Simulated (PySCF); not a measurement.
# M06-2X/STO-3G run of CH3F (SMILES CF)

Aim: the energy change on altering one bond length of CH3F at M06-2X/STO-3G, from 2 runs. 

The results are computed with PySCF 2.14.0.

8 further runs of the same task are left out: 8 set aside as unsound or not needed.

**Experimental background.**

The species is fluoromethane, a symmetric top of C₃ᵥ symmetry, and most of the values are compiled ones from reference works. The compiled geometry has a C–F bond of 1.383 Å, a C–H bond of 1.100 Å and an H–C–H angle of 110.6° [6]; a rounded C–F length of 139 pm is also tabulated [10]. Hard X-ray diffraction on the fluid near and above its critical point gave a C–F distance of 1.416 ± 0.008 Å, independent of density [9]. This distance, called an equilibrium one in the source, comes from a Debye-equation fit with a separate displacement parameter [9]. It exceeds the compiled 1.383 Å by 0.033 Å, about four times its stated uncertainty, and is unusually long for this molecule, so it is a poor reference for the free-molecule geometry. The rotational constant B, perpendicular to the symmetry axis, is 25536.12 MHz [8]. An older microwave value of 0.851204 cm⁻¹ [7] is about 0.07% lower on conversion; the former is preferred because it matches the well-established ground-state constant.

The C–F stretch ν₃ of the isolated monomer lies at 1048.6 cm⁻¹ in the infrared [13]. An older compiled value puts the CH₃ deformation ν₂ at 1468 cm⁻¹ [14], but this figure is closer to the degenerate deformation ν₅, which lies slightly above ν₂, so the assignment is doubtful. The electric dipole moment is given as 6.19 × 10⁻³⁰ C m [1], 1.85 D [2] and 1.858 D [3], which agree to within 0.01 D. The mean static polarisability, from the dielectric constant, is 3.30 × 10⁻⁴⁰ C² m² J⁻¹ [1].

Photoelectron spectroscopy gives an adiabatic ionisation energy of 12.54 eV and a vertical one of 13.05 eV for the 2e orbital [4]; another compilation has 12.47 eV for the first ionisation energy [5]. The vertical value is the one to set beside a calculation at the fixed geometry of the neutral molecule. Core-level binding energies from X-ray photoelectron spectroscopy are 293.6 ± 0.2 eV for C 1s and 692.4 ± 0.2 eV for F 1s [11]. The proton affinity is 598.9 kJ/mol [12], and the C–F bond strength, for dissociation into CH₃ and F, is 460 kJ/mol [10]. Relative to a static calculation, anharmonicity lowers the C–F stretch by roughly 20–30 cm⁻¹, zero-point energy lowers the bond strength by roughly 25 kJ/mol, and the dielectric polarisability includes a positive vibrational part beyond the electronic one.

The compiled ¹H NMR shifts of the methyl protons are 4.26 ppm [18], 4.3 ppm [17] and 4.5 ppm [16], and the geminal ²J(H–H) coupling is −9.6 Hz [15]; these are suited only to coarse comparison.

Sources

[1] a printed reference work, on molecular polarisabilities and hyperpolarisabilities of small molecules
[2] a printed reference work, on gas-phase electric dipole moments of small molecules
[3] a printed reference work, on permittivity and dipole moments of gases
[4] a printed reference work, on ionization energies of small gas-phase molecules
[5] a printed reference work, on gas-phase proton affinities and ionisation energies
[6] a printed reference work, on calculated and experimental geometries of small molecules
[7] a printed reference work, on microwave rotational spectroscopy of symmetric top molecules
[8] a printed reference work, on rotational energy levels of symmetric rotor molecules
[9] "The structure of fluid trifluoromethane and methylfluoride" (2000, arXiv:cond-mat/0006157)
[10] a printed reference work, on naming, properties and preparation of alkyl halides
[11] a printed reference work, on core-level binding energies of small gas molecules
[12] a printed reference work, on gas-phase proton affinities of small molecules
[13] a printed reference work, on infrared predissociation spectroscopy of size-selected molecular clusters
[14] a printed reference work, on photoelectron spectra of fluoromethanes and halogenated ethane
[15] a printed reference work, on geminal proton coupling constants in NMR spectroscopy
[16] a printed reference work, on proton NMR chemical shifts of organic groups
[17] a printed reference work, on proton NMR shifts, units and azeotrope tables
[18] a printed reference work, on proton NMR chemical shifts and substituent effects

The runs below aren't set against these values.

**1. The molecule**

CH3F: 5 atoms, total charge 0, spin state singlet. As SMILES, `CF`. The coordinates come from a PBE0-D4/def2-TZVP relaxation.

Bond lengths: C1–F2 1.376 Å, C1–H3 1.092 Å, C1–H4 1.092 Å, C1–H5 1.092 Å. Angles: F2–C1–H3 109.1°, F2–C1–H4 109.1°, F2–C1–H5 109.1°, H3–C1–H4 109.9°, H3–C1–H5 109.9°, H4–C1–H5 109.9°.

**2. The energy at M06-2X/STO-3G**

Input file run.py:

```python
from pyscf import gto, dft

system = gto.Mole()
system.atom = '''
C   -0.050700   0.032900   0.007800
F    1.094100  -0.710500  -0.168600
H   -0.918700  -0.626900  -0.058000
H   -0.104800   0.796000  -0.772000
H   -0.019800   0.508500   0.990700
'''
system.verbose = 3
system.basis = 'sto-3g'
system.spin = 0
system.charge = 0
system.max_memory = 1860
system.build()

mf = dft.RKS(system, xc='m06-2x')
mf.grids.level = 5
mf.conv_tol = 1e-10
mf.kernel()
if not mf.converged:
    mf = mf.newton().run(mf.mo_coeff, mf.mo_occ)

e_final = mf.e_tot
print('Final energy', e_final)
```

Command:

```bash
OMP_NUM_THREADS=1 python run.py
```

The program printed:

```text
converged SCF energy = -137.80065944087
Final energy -137.80065944087016
```

It took 2.3 s on 1 thread of Intel Xeon Platinum 8488C (Sapphire Rapids), shared host; peak memory 0.18 GiB.

**3. The distorted shape at the same level**

Input file run.py:

```python
from pyscf import gto, dft

mol = gto.Mole()
mol.atom = '''
C    0.383276   0.362782   0.040698
F    1.528076  -0.380618  -0.135702
H   -0.918700  -0.626900  -0.058000
H    0.329176   1.125882  -0.739102
H    0.414176   0.838382   1.023598
'''
mol.charge = 0
mol.verbose = 3
mol.max_memory = 1860
mol.basis = 'sto-3g'
mol.spin = 0
mol.build()

mf = dft.RKS(mol, xc='m06-2x')
mf.grids.level = 5
mf.conv_tol = 1e-10
mf.kernel()
if not mf.converged:
    mf = mf.newton().run(mf.mo_coeff, mf.mo_occ)

e_final = mf.e_tot
print('Final energy', e_final)
```

Command:

```bash
OMP_NUM_THREADS=1 python run.py
```

The program printed:

```text
converged SCF energy = -137.706686840227
Final energy -137.7066868402271
```

Run time: 4.5 s. Hardware: 1 thread of Intel Xeon Platinum 8488C (Sapphire Rapids), shared host; peak memory 0.18 GiB.

**4. What came out**

Level: M06-2X/STO-3G.

```
                                                         quantity          value
                                        first shape: total energy  -137.80066 Eh
                                       first shape: dipole moment         0.97 D
                                         first shape: HOMO energy       -7.48 eV
                                         first shape: LUMO energy       11.14 eV
                                       first shape: HOMO–LUMO gap       18.62 eV
                                    distorted shape: total energy  -137.70669 Eh
                                   distorted shape: dipole moment         0.79 D
                                     distorted shape: HOMO energy       -6.92 eV
                                     distorted shape: LUMO energy        5.01 eV
                                   distorted shape: HOMO–LUMO gap       11.93 eV
energy change with the C1–H3 bond stretched from 1.092 to 1.638 Å       2.557 eV
```

**Reading.** With the C1–H3 bond stretched from 1.092 to 1.638 Å the energy rises by 2.56 eV (59 kcal/mol). The first shape isn't relaxed at this level, so the change isn't measured from a minimum. The minimal basis adds a large error of its own.
